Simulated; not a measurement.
# CdS (P6_3mc): from the first guess to the electronic structure, part 3 of 4

Aim: bring CdS (P6_3mc) to zero pressure, then compute its bands, density of states and charges.

DFT r²SCAN, scalar-relativistic, plane waves, PAW (the target; the first runs use scalar-relativistic PBE). Earlier steps stand in the parts before.

### 4 Next volume: 25.812 Å³/atom, shape and atoms relaxed

input.yaml reads:

```yaml
crystal:
  lattice:
    - [4.187575445, 0.0, 0.0]
    - [-2.0937877225, 3.6265467156, 0.0]
    - [0.0, 0.0, 6.7988277566]
  atoms:
    - { symbol: Cd, position: [0.3333333333, 0.6666666667, 0.0037656925] }
    - { symbol: Cd, position: [0.6666666667, 0.3333333333, 0.5037656925] }
    - { symbol: S, position: [0.3333333333, 0.6666666667, 0.3812343075] }
    - { symbol: S, position: [0.6666666667, 0.3333333333, 0.8812343075] }
basis:
  ecutwfc: 500
  ecutrho_ratio: 4
kpoints:
  mp_grid: { grid: [6, 6, 4] }
hamiltonian:
  xc: r2scan
scf:
  occupations: { method: gaussian, width: 0.05 }
output:
  forces: true
  stress: true
  eigenvalues: true
relax:
  f_tol: 0.01
  max_steps: 40
  cell: { stress_tol: 0.1, fix: [volume] }
```

On the command line:

```
$ dft run input.yaml --threads 4 --pin off --max-ram 7168MiB --backend cpu --events-out ev --progress --plain --runs-dir out
```

The log of the run:

```text
Warning: RAYON_NUM_THREADS=4 ignored (pool sized by the plan → 4); use --threads N
[... 10 set-up lines as earlier in the session ...]
Crystal: 4 atoms, lattice volume = 103.250 Å³
Basis set: ecut = 500 eV, 2635 PW (Γ), exchange–correlation on 128×128×200 points (64 copies of the dense FFT grid, shifted against one another)
Bands: 32, of which v1, the nominal top of the filled ones, is band 26 counted from 1 (25 counted from 0)
[... 2 set-up lines as earlier in the session ...]
k-points: 21 of 144 (time reversal used)
[... 10 set-up lines as earlier in the session ...]
SCF iter   1: F=—  HF=-18351.203245 eV  |F-HF|=—  |Δ(HF+E_count)|=         —  Δρ=5.93e-3  dr2=1.90e-2  dr2_τ=3.15e-2  ethr=1.77e-3  ⟨swp⟩=6.4  Hψ=2724  notcnv=0
preconditioner: auto → Resta (q_TF=auto, 2.434 Å⁻¹)  ε∞=4.2  [insulator: Δε(μ)=1.569 eV  Ē_g=12.207 eV  σ=0.050 eV  W_gap=1.00  n_scr=22 (ndim 8)  ℏωp=21.9 eV  f_vac=0.140  D(μ)=0.00/eV (n_scr^D=0)  ε∞_Penn≈4.2]
SCF iter   2: F=—  HF=-18351.222995 eV  |F-HF|=—  |Δ(HF+E_count)|=   1.98e-2  Δρ=3.36e-3  dr2=5.07e-3  dr2_τ=9.45e-4  ethr=3.65e-5  ⟨swp⟩=2.9  Hψ=1440  notcnv=0  defer=36
SCF iter   3: F=—  HF=-18351.225120 eV  |F-HF|=—  |Δ(HF+E_count)|=   2.13e-3  Δρ=6.95e-4  dr2=3.72e-4  dr2_τ=2.03e-5  ethr=9.75e-6  ⟨swp⟩=1.2  Hψ=641  notcnv=0  defer=36
SCF iter   4: F=—  HF=-18351.225281 eV  |F-HF|=—  |Δ(HF+E_count)|=   1.61e-4  Δρ=1.42e-4  dr2=2.23e-5  dr2_τ=1.16e-6  ethr=7.15e-7  ⟨swp⟩=2.9  Hψ=1133  notcnv=0  defer=36
SCF iter   5: F=—  HF=-18351.225301 eV  |F-HF|=—  |Δ(HF+E_count)|=   2.00e-5  Δρ=4.70e-5  dr2=2.36e-6  dr2_τ=8.35e-8  ethr=4.29e-8  ⟨swp⟩=2.0  Hψ=976  notcnv=0  defer=36
SCF iter   6: F=—  HF=-18351.225303 eV  |F-HF|=—  |Δ(HF+E_count)|=   1.46e-6  Δρ=8.44e-6  dr2=1.11e-7  dr2_τ=5.16e-9  ethr=4.54e-9  ⟨swp⟩=2.2  Hψ=1022  notcnv=0  defer=36
SCF iter   7: F=-18351.225303 eV  HF=-18351.225303 eV  |F-HF|=2.42e-9  |Δ(HF+E_count)|=   6.52e-8  Δρ=1.92e-6  dr2=4.22e-9  dr2_τ=6.65e-10  ethr=1.92e-10  ⟨swp⟩=8.6  Hψ=2945  notcnv=0
SCF 1 converged in 7 iterations: F = -18351.225303 eV  dr2 = 4.22e-9
relax step   1: F+E_penalty+E_count = -18351.22530258 eV  Δ(F+E_penalty+E_count) = +0.000e0 eV  max|allowed force component| = 9.780e-3 eV/Å  Δτ_max = 0.0000 Å  P = -0.937 GPa  Ω = 103.250 Å³  fix = [volume]  reactions: volume -0.937 GPa  (7 SCF iters, dr2 threshold 1.00e-7 eV, accepted)
[... 2 set-up lines as earlier in the session ...]
iter 1 solved again at ethr=8.54e-8 eV; its pass at ethr=3.10e-3 eV (dr2=4.44e-5 eV) is discarded
SCF iter   1: F=—  HF=-18351.225289 eV  |F-HF|=—  |Δ(HF+E_count)|=         —  Δρ=1.94e-6  dr2=4.00e-9  dr2_τ=6.19e-10  ethr=8.54e-8  ⟨swp⟩=3.0  Hψ=4500  notcnv=0
eigensolver tolerance schedule: the retry pair's looser diagonalisation over-reported the residual by 11092.05 of it (diagonalisation noise at 0.44 of the residual, at the tolerance the schedule requests for it); recorded, not acted on — ethr = c·dr2/N_el stays at c = 1.0e-1
preconditioner: auto → Resta (q_TF=auto, 2.434 Å⁻¹)  ε∞=4.3  [insulator: Δε(μ)=1.595 eV  Ē_g=12.156 eV  σ=0.050 eV  W_gap=1.00  n_scr=22 (ndim 8)  ℏωp=21.9 eV  f_vac=0.138  D(μ)=0.00/eV (n_scr^D=0)  ε∞_Penn≈4.3]
SCF iter   2: F=—  HF=-18351.225303 eV  |F-HF|=—  |Δ(HF+E_count)|=   1.34e-5  Δρ=1.10e-6  dr2=1.64e-9  dr2_τ=4.81e-11  ethr=7.70e-12  ⟨swp⟩=3.0  Hψ=1281  notcnv=0
SCF iter   3: F=—  HF=-18351.225303 eV  |F-HF|=—  |Δ(HF+E_count)|=   1.42e-9  Δρ=5.64e-7  dr2=3.05e-10  dr2_τ=1.83e-11  ethr=3.15e-12  ⟨swp⟩=2.0  Hψ=1013  notcnv=0
SCF iter   4: F=-18351.225303 eV  HF=-18351.225303 eV  |F-HF|=4.37e-11  |Δ(HF+E_count)|=  7.64e-11  Δρ=1.51e-7  dr2=3.36e-11  dr2_τ=2.38e-12  ethr=1.00e-12  ⟨swp⟩=5.0  Hψ=2552  notcnv=0
SCF 2 converged in 4 iterations: F = -18351.225303 eV  dr2 = 3.36e-11
relax step   2: F+E_penalty+E_count = -18351.22530258 eV  Δ(F+E_penalty+E_count) = -9.968e-10 eV  max|allowed force component| = 9.780e-3 eV/Å  Δτ_max = 0.0000 Å  P = -0.937 GPa  Ω = 103.250 Å³  fix = [volume]  reactions: volume -0.937 GPa  stress off target by 3.08e-2 GPa on what of the cell is left free  SCF on the basis re-selected at this cell (its energy is not comparable with the rows above)  (4 SCF iters)
basis re-selected at this cell: Δ(F+E_penalty+E_count) = -9.968e-10 eV, ΔP = +0.000 GPa vs the last step (what re-selecting the basis moved, of the pressure what is left beyond the Pulay correction that the steps carried, after the strain that the cell walked since its last selection, with what the two solves' SCF thresholds leave and, on support functions, any second-order correction that the steps lacked; it is no measure of the basis error at this ecutwfc). This SCF's stress stands 3.08e-2 GPa from its target on what of the cell is left free (relax.cell.stress_tol is 1.00e-1 GPa) and its largest allowed force component is 9.78e-3 eV/Å (relax.f_tol is 1.00e-2 eV/Å): within both
SCF converged after 4 iterations
Free energy (F): -18351.225303 eV
Harris-Foulkes:  -18351.225303 eV  (|F-HF|=4.37e-11)
Internal energy: -18351.225303 eV  (E = F + TS)
E sigma→0 (E₀):  -18351.225303 eV
Fermi energy:    6.886480 eV
--- Per-component energies (eV) ---
  E_band       = -1091.425930
  E_kinetic    = 1222.679240
  E_local      = -8156.977311  (includes V_loc(G=0)·N_el)
  E_nonlocal   = 126.392074
  E_hartree    = 3743.213361
  E_xc         = -519.352864
  E_vxc        = -679.617338  (∫ρ·V_xc dr)
  E_paw        = -9432.012658  (= ΣΔE_a)
  E_vpaw       = -1133.759066  (= ΣTr[D̂ρ^β])
  E_aug_tail   = 0.000013  (compensation charges beyond the density's cutoff)
  E_vtau       = 43.429571  (kinetic-family band-sum trace: ∫τ·v_τ [+ j·A + Jᵃ·Aᵃ] dr)
  E_ewald      = -5333.818082
  E_core_change = -1.349075  (= ΣΔE_core)
  E_smearing   = -0.000000  (= −TS)
  E_closure    = 0.000000  (closes the sum)
  Σ components = -18351.225303   (vs F -18351.225303, Δ=0.00e0)
--- Forces (eV/Å), atoms counted from 1 ---
  atom   1  Cd    -0.00000000    -0.00000000     0.00978310
  atom   2  Cd     0.00000000     0.00000000     0.00978310
  atom   3  S      0.00000000    -0.00000000    -0.00977694
  atom   4  S      0.00000000     0.00000000    -0.00977694
  max |Σ_I F_I| component: 1.23e-5 eV/Å
--- Stress (GPa, compression-positive) ---
       -0.921113       0.000000       0.000000
        0.000000      -0.921113       0.000000
        0.000000      -0.000000      -0.967289
  P = ⅓ Tr σ = -0.9365 GPa (-9.365 kbar)
--- Band table (eV; the first three rows and the last of 21) ---
  k-point 0: bands = ["-97.9153", "-97.9152", "-58.0791", "-58.0786", "-58.0783", "-58.0783", "-58.0782", "-58.0782", "-6.5306", "-6.1310", "-1.7477", "-1.7463", "-1.7463", "-1.6654", "-1.6654", "-1.3496", "-1.3496", "-1.2679", "-1.2679", "-0.9399", "1.9119", "5.3726", "5.3726", "6.0560", "6.0887", "6.0887", "7.6832", "9.2840", "13.0729", "13.0729", "13.4102", "14.1137"]
  k-point 1: bands = ["-97.9153", "-97.9152", "-58.0790", "-58.0787", "-58.0783", "-58.0783", "-58.0782", "-58.0782", "-6.4706", "-6.1872", "-1.7373", "-1.7373", "-1.6984", "-1.6802", "-1.6802", "-1.3352", "-1.3352", "-1.2774", "-1.2774", "-1.1764", "2.4846", "5.1343", "5.4723", "5.4723", "5.9783", "5.9783", "8.5151", "9.3583", "12.8843", "13.1327", "13.1327", "13.5193"]
  k-point 2: bands = ["-97.9152", "-97.9152", "-58.0788", "-58.0788", "-58.0783", "-58.0783", "-58.0783", "-58.0783", "-6.3270", "-6.3270", "-1.7116", "-1.7116", "-1.7116", "-1.7116", "-1.5152", "-1.5152", "-1.3039", "-1.3039", "-1.3039", "-1.3039", "3.7332", "3.7332", "5.7199", "5.7199", "5.7199", "5.7199", "9.3157", "9.3157", "12.6722", "12.6722", "13.4008", "13.4008"]
  k-point 20: bands = ["-97.9152", "-97.9152", "-58.0789", "-58.0789", "-58.0785", "-58.0785", "-58.0785", "-58.0785", "-6.0388", "-6.0388", "-1.5665", "-1.5665", "-1.5518", "-1.5518", "-1.3429", "-1.3429", "-1.3338", "-1.3338", "-0.8018", "-0.8018", "2.2402", "2.2402", "3.7613", "3.7613", "5.0373", "5.0373", "10.9125", "10.9125", "12.5070", "12.5070", "12.9840", "12.9840"]
--- Relaxed structure (1 steps of the walk, 1 accepted, 1 SCFs on fresh bases) ---
  F+E_penalty+E_count = -18351.22530258 eV   max|allowed force component| = 9.780e-3 eV/Å   (the final SCF, on the basis selected at the relaxed cell)
  cell:  # Å, volume = 103.2500 Å³
    - [4.187575444980413, 0.0, 0.0]
    - [-2.0937877224902066, 3.626546715616963, 0.0]
    - [0.0, 0.0, 6.7988277566]
  atoms:
    - { symbol: Cd, position: [0.33333333333333326, 0.6666666666666665, 0.0037656924999999995] }
    - { symbol: Cd, position: [0.6666666666666665, 0.33333333333333326, 0.5037656925] }
    - { symbol: S, position: [0.33333333333333326, 0.6666666666666665, 0.3812343075] }
    - { symbol: S, position: [0.6666666666666665, 0.33333333333333326, 0.8812343074999999] }
```

Wall time 4.6 s (4 threads of Intel Xeon Platinum 8488C (Sapphire Rapids), shared host); peak memory 0.65 GiB.

Relaxation path:

| step | energy from step 1 (meV/atom) | largest force component (eV/Å) | pressure (GPa) | volume (Å³/atom) |
| --- | --- | --- | --- | --- |
| 1 | 0.0 | 0.010 | -0.94 | 25.812 |
| 2 | 0.0 | 0.010 | -0.94 | 25.812 |

Step 1 is the start. Step 2 repeats the geometry before it on a plane-wave basis chosen anew for the final cell, which leaves the energy as it was. The run keeps the 12 symmetry operations that it found, so it can't reach a distortion that breaks them.

In short: volume 25.812 Å³/atom, pressure -0.94 GPa, gap on the mesh 1.59 eV.

### 5 Volume 25.401 Å³/atom, shape and atoms relaxed

input.yaml: that of step 4 with these lines changed.

```diff
@@ -2,5 +2,5 @@
   lattice:
-    - [4.187575445, 0.0, 0.0]
-    - [-2.0937877225, 3.6265467156, 0.0]
-    - [0.0, 0.0, 6.7988277566]
+    - [4.1651818914, 0.0, 0.0]
+    - [-2.0825909457, 3.6071533293, 0.0]
+    - [0.0, 0.0, 6.7624702233]
   atoms:
```

On the command line:

```
$ dft run input.yaml --threads 4 --pin off --max-ram 7168MiB --backend cpu --events-out ev --progress --plain --runs-dir out
```

The log of the run:

```text
Warning: RAYON_NUM_THREADS=4 ignored (pool sized by the plan → 4); use --threads N
[... 10 set-up lines as earlier in the session ...]
Crystal: 4 atoms, lattice volume = 101.602 Å³
Basis set: ecut = 500 eV, 2575 PW (Γ), exchange–correlation on 128×128×200 points (64 copies of the dense FFT grid, shifted against one another)
Bands: 32, of which v1, the nominal top of the filled ones, is band 26 counted from 1 (25 counted from 0)
[... 2 set-up lines as earlier in the session ...]
k-points: 21 of 144 (time reversal used)
[... 10 set-up lines as earlier in the session ...]
SCF iter   1: F=—  HF=-18351.207042 eV  |F-HF|=—  |Δ(HF+E_count)|=         —  Δρ=5.97e-3  dr2=1.91e-2  dr2_τ=3.20e-2  ethr=1.77e-3  ⟨swp⟩=6.3  Hψ=2714  notcnv=0
preconditioner: auto → Resta (q_TF=auto, 2.440 Å⁻¹)  ε∞=4.2  [insulator: Δε(μ)=1.609 eV  Ē_g=12.275 eV  σ=0.050 eV  W_gap=1.00  n_scr=22 (ndim 8)  ℏωp=22.1 eV  f_vac=0.135  D(μ)=0.00/eV (n_scr^D=0)  ε∞_Penn≈4.2]
SCF iter   2: F=—  HF=-18351.227892 eV  |F-HF|=—  |Δ(HF+E_count)|=   2.09e-2  Δρ=3.39e-3  dr2=5.04e-3  dr2_τ=9.46e-4  ethr=3.67e-5  ⟨swp⟩=2.9  Hψ=1445  notcnv=0  defer=36
SCF iter   3: F=—  HF=-18351.230006 eV  |F-HF|=—  |Δ(HF+E_count)|=   2.11e-3  Δρ=7.11e-4  dr2=3.74e-4  dr2_τ=2.16e-5  ethr=9.69e-6  ⟨swp⟩=1.2  Hψ=641  notcnv=0  defer=36
SCF iter   4: F=—  HF=-18351.230179 eV  |F-HF|=—  |Δ(HF+E_count)|=   1.73e-4  Δρ=1.42e-4  dr2=2.16e-5  dr2_τ=1.09e-6  ethr=7.19e-7  ⟨swp⟩=2.9  Hψ=1140  notcnv=0  defer=36
SCF iter   5: F=—  HF=-18351.230199 eV  |F-HF|=—  |Δ(HF+E_count)|=   1.99e-5  Δρ=4.69e-5  dr2=2.29e-6  dr2_τ=8.14e-8  ethr=4.15e-8  ⟨swp⟩=2.0  Hψ=976  notcnv=0  defer=36
SCF iter   6: F=—  HF=-18351.230200 eV  |F-HF|=—  |Δ(HF+E_count)|=   1.38e-6  Δρ=8.45e-6  dr2=1.08e-7  dr2_τ=5.45e-9  ethr=4.41e-9  ⟨swp⟩=2.2  Hψ=1024  notcnv=0  defer=36
SCF iter   7: F=-18351.230200 eV  HF=-18351.230200 eV  |F-HF|=2.63e-9  |Δ(HF+E_count)|=   6.12e-8  Δρ=1.92e-6  dr2=3.95e-9  dr2_τ=6.37e-10  ethr=1.92e-10  ⟨swp⟩=8.5  Hψ=2889  notcnv=0
SCF 1 converged in 7 iterations: F = -18351.230200 eV  dr2 = 3.95e-9
relax step   1: F+E_penalty+E_count = -18351.23020029 eV  Δ(F+E_penalty+E_count) = +0.000e0 eV  max|allowed force component| = 1.105e-2 eV/Å  Δτ_max = 0.0000 Å  P = +0.000 GPa  Ω = 101.602 Å³  fix = [volume]  reactions: volume +0.000 GPa  (7 SCF iters, dr2 threshold 1.00e-7 eV, accepted)
[... 2 set-up lines as earlier in the session ...]
iter 1 solved again at ethr=1.08e-8 eV; its pass at ethr=3.10e-3 eV (dr2=5.61e-6 eV) is discarded
SCF iter   1: F=—  HF=-18351.230118 eV  |F-HF|=—  |Δ(HF+E_count)|=         —  Δρ=9.73e-5  dr2=6.43e-6  dr2_τ=2.09e-4  ethr=1.08e-8  ⟨swp⟩=2.6  Hψ=2880  notcnv=0
preconditioner: auto → Resta (q_TF=auto, 2.440 Å⁻¹)  ε∞=4.3  [insulator: Δε(μ)=1.634 eV  Ē_g=12.223 eV  σ=0.050 eV  W_gap=1.00  n_scr=22 (ndim 8)  ℏωp=22.1 eV  f_vac=0.133  D(μ)=0.00/eV (n_scr^D=0)  ε∞_Penn≈4.3]
SCF iter   2: F=—  HF=-18351.230224 eV  |F-HF|=—  |Δ(HF+E_count)|=   1.06e-4  Δρ=3.66e-5  dr2=7.46e-7  dr2_τ=1.62e-7  ethr=1.08e-8  ⟨swp⟩=2.2  Hψ=1224  notcnv=0
SCF iter   3: F=—  HF=-18351.230224 eV  |F-HF|=—  |Δ(HF+E_count)|=   1.14e-7  Δρ=1.97e-5  dr2=2.67e-7  dr2_τ=2.51e-8  ethr=1.44e-9  ⟨swp⟩=1.7  Hψ=1012  notcnv=0
SCF iter   4: F=—  HF=-18351.230224 eV  |F-HF|=—  |Δ(HF+E_count)|=   1.09e-7  Δρ=3.49e-6  dr2=1.86e-8  dr2_τ=6.56e-10  ethr=5.13e-10  ⟨swp⟩=2.2  Hψ=1060  notcnv=0
SCF iter   5: F=-18351.230224 eV  HF=-18351.230224 eV  |F-HF|=2.98e-10  |Δ(HF+E_count)|=   6.13e-9  Δρ=1.48e-6  dr2=1.64e-9  dr2_τ=3.57e-11  ethr=1.47e-11  ⟨swp⟩=4.0  Hψ=2218  notcnv=0
SCF 2 converged in 5 iterations: F = -18351.230224 eV  dr2 = 1.64e-9
relax step   2: F+E_penalty+E_count = -18351.23022437 eV  Δ(F+E_penalty+E_count) = -2.408e-5 eV  max|allowed force component| = 4.552e-3 eV/Å  Δτ_max = 0.0009 Å  P = +0.000 GPa  Ω = 101.602 Å³  fix = [volume]  reactions: volume +0.000 GPa  (5 SCF iters, dr2 threshold 7.64e-9 eV, accepted)
[... 1 set-up line as earlier in the session ...]
iter 1 solved again at ethr=8.57e-8 eV; its pass at ethr=3.10e-3 eV (dr2=4.46e-5 eV) is discarded
SCF iter   1: F=—  HF=-18351.230217 eV  |F-HF|=—  |Δ(HF+E_count)|=         —  Δρ=1.67e-6  dr2=1.79e-9  dr2_τ=6.03e-10  ethr=8.57e-8  ⟨swp⟩=3.0  Hψ=4494  notcnv=0
eigensolver tolerance schedule: the retry pair's looser diagonalisation over-reported the residual by 24863.04 of it (diagonalisation noise at 2.20 of the residual, at the tolerance the schedule requests for it); recorded, not acted on — ethr = c·dr2/N_el stays at c = 1.0e-1
SCF iter   2: F=—  HF=-18351.230220 eV  |F-HF|=—  |Δ(HF+E_count)|=   3.13e-6  Δρ=9.40e-7  dr2=7.68e-10  dr2_τ=4.72e-11  ethr=3.45e-12  ⟨swp⟩=3.4  Hψ=1390  notcnv=0
SCF iter   3: F=—  HF=-18351.230220 eV  |F-HF|=—  |Δ(HF+E_count)|=  3.17e-10  Δρ=4.26e-7  dr2=1.79e-10  dr2_τ=1.07e-11  ethr=1.48e-12  ⟨swp⟩=2.9  Hψ=1318  notcnv=0
SCF iter   4: F=-18351.230220 eV  HF=-18351.230220 eV  |F-HF|=1.09e-11  |Δ(HF+E_count)|=  4.73e-11  Δρ=1.71e-7  dr2=2.08e-11  dr2_τ=2.48e-12  ethr=1.00e-12  ⟨swp⟩=5.1  Hψ=2580  notcnv=0
SCF 3 converged in 4 iterations: F = -18351.230220 eV  dr2 = 2.08e-11
relax step   3: F+E_penalty+E_count = -18351.23022023 eV  Δ(F+E_penalty+E_count) = +4.143e-6 eV  max|allowed force component| = 4.545e-3 eV/Å  Δτ_max = 0.0000 Å  P = +0.000 GPa  Ω = 101.602 Å³  fix = [volume]  reactions: volume +0.000 GPa  stress off target by 9.65e-3 GPa on what of the cell is left free  SCF on the basis re-selected at this cell (its energy is not comparable with the rows above)  (4 SCF iters)
basis re-selected at this cell: Δ(F+E_penalty+E_count) = +4.143e-6 eV, ΔP = -0.000 GPa vs the last step (what re-selecting the basis moved, of the pressure what is left beyond the Pulay correction that the steps carried, after the strain that the cell walked since its last selection, with what the two solves' SCF thresholds leave and, on support functions, any second-order correction that the steps lacked; it is no measure of the basis error at this ecutwfc). This SCF's stress stands 9.65e-3 GPa from its target on what of the cell is left free (relax.cell.stress_tol is 1.00e-1 GPa) and its largest allowed force component is 4.55e-3 eV/Å (relax.f_tol is 1.00e-2 eV/Å): within both
SCF converged after 4 iterations
Free energy (F): -18351.230220 eV
Harris-Foulkes:  -18351.230220 eV  (|F-HF|=1.09e-11)
Internal energy: -18351.230220 eV  (E = F + TS)
E sigma→0 (E₀):  -18351.230220 eV
Fermi energy:    7.125614 eV
--- Per-component energies (eV) ---
  E_band       = -1081.990623
  E_kinetic    = 1223.493597
  E_local      = -8109.534735  (includes V_loc(G=0)·N_el)
  E_nonlocal   = 126.345966
  E_hartree    = 3724.003210
  E_xc         = -519.775795
  E_vxc        = -680.206351  (∫ρ·V_xc dr)
  E_paw        = -9431.902693  (= ΣΔE_a)
  E_vpaw       = -1133.533866  (= ΣTr[D̂ρ^β])
  E_aug_tail   = 0.000013  (compensation charges beyond the density's cutoff)
  E_vtau       = 43.438716  (kinetic-family band-sum trace: ∫τ·v_τ [+ j·A + Jᵃ·Aᵃ] dr)
  E_ewald      = -5362.510708
  E_core_change = -1.349075  (= ΣΔE_core)
  E_smearing   = -0.000000  (= −TS)
  E_closure    = 0.000000  (closes the sum)
  Σ components = -18351.230220   (vs F -18351.230220, Δ=0.00e0)
--- Forces (eV/Å), atoms counted from 1 ---
  atom   1  Cd     0.00000000    -0.00000000     0.00454663
  atom   2  Cd     0.00000000     0.00000000     0.00454663
  atom   3  S      0.00000000    -0.00000000    -0.00454410
  atom   4  S     -0.00000000     0.00000000    -0.00454410
  max |Σ_I F_I| component: 5.07e-6 eV/Å
--- Stress (GPa, compression-positive) ---
        0.004919       0.000000       0.000000
       -0.000000       0.004919      -0.000000
        0.000000      -0.000000      -0.009560
  P = ⅓ Tr σ = 0.0001 GPa (0.001 kbar)
--- Band table (eV; the first three rows and the last of 21) ---
  k-point 0: bands = ["-97.7198", "-97.7198", "-57.8838", "-57.8832", "-57.8831", "-57.8831", "-57.8830", "-57.8830", "-6.4078", "-5.9932", "-1.5802", "-1.5770", "-1.5770", "-1.4920", "-1.4920", "-1.1613", "-1.1613", "-1.0755", "-1.0755", "-0.7358", "2.0307", "5.5691", "5.5691", "6.2717", "6.3083", "6.3083", "7.9419", "9.5307", "13.2924", "13.2924", "13.6282", "14.3917"]
  k-point 1: bands = ["-97.7198", "-97.7198", "-57.8837", "-57.8833", "-57.8831", "-57.8831", "-57.8830", "-57.8830", "-6.3455", "-6.0515", "-1.5676", "-1.5676", "-1.5303", "-1.5076", "-1.5076", "-1.1462", "-1.1462", "-1.0855", "-1.0855", "-0.9887", "2.6277", "5.3402", "5.6719", "5.6719", "6.1941", "6.1941", "8.7776", "9.6075", "13.1056", "13.3521", "13.3521", "13.7872"]
  k-point 2: bands = ["-97.7198", "-97.7198", "-57.8835", "-57.8835", "-57.8831", "-57.8831", "-57.8831", "-57.8831", "-6.1966", "-6.1966", "-1.5406", "-1.5406", "-1.5406", "-1.5406", "-1.3427", "-1.3427", "-1.1133", "-1.1133", "-1.1133", "-1.1133", "3.9119", "3.9119", "5.9273", "5.9273", "5.9273", "5.9273", "9.5757", "9.5757", "12.9123", "12.9123", "13.6229", "13.6229"]
  k-point 20: bands = ["-97.7198", "-97.7198", "-57.8836", "-57.8836", "-57.8833", "-57.8833", "-57.8833", "-57.8833", "-5.8977", "-5.8977", "-1.3905", "-1.3905", "-1.3742", "-1.3742", "-1.1555", "-1.1555", "-1.1452", "-1.1452", "-0.5905", "-0.5905", "2.3804", "2.3804", "3.9146", "3.9146", "5.2210", "5.2210", "11.1660", "11.1660", "12.7265", "12.7265", "13.2461", "13.2461"]
--- Relaxed structure (2 steps of the walk, 2 accepted, 1 SCFs on fresh bases) ---
  F+E_penalty+E_count = -18351.23022023 eV   max|allowed force component| = 4.545e-3 eV/Å   (the final SCF, on the basis selected at the relaxed cell)
  cell:  # Å, volume = 101.6024 Å³
    - [4.164941564491248, 4.447197352090171e-21, -4.447197352089169e-21]
    - [-2.082470782245624, 3.606945200127125, 2.2235986760441877e-21]
    - [-7.220342461606247e-21, -7.442975741211154e-34, 6.7632506665740575]
  atoms:
    - { symbol: Cd, position: [0.33333333333333326, 0.6666666666666665, 0.003891928933045287] }
    - { symbol: Cd, position: [0.6666666666666666, 0.33333333333333326, 0.5038919289330454] }
    - { symbol: S, position: [0.33333333333333326, 0.6666666666666665, 0.3811080710669547] }
    - { symbol: S, position: [0.6666666666666666, 0.33333333333333326, 0.8811080710669545] }
```

It took 6.6 s on 4 threads of Intel Xeon Platinum 8488C (Sapphire Rapids), shared host; peak memory 0.66 GiB.

Step by step:

| step | energy from step 1 (meV/atom) | largest force component (eV/Å) | pressure (GPa) | volume (Å³/atom) |
| --- | --- | --- | --- | --- |
| 1 | 0.0 | 0.011 | 0.00 | 25.401 |
| 2 | 0.0 | 0.005 | 0.00 | 25.401 |
| 3 | 0.0 | 0.005 | 0.00 | 25.401 |

Step 1 is the start. Step 3 repeats the geometry before it on a plane-wave basis chosen anew for the final cell, which leaves the energy as it was.

In short: volume 25.401 Å³/atom, pressure 0.00 GPa, gap on the mesh 1.63 eV.

(Continued in part 4 of 4.)
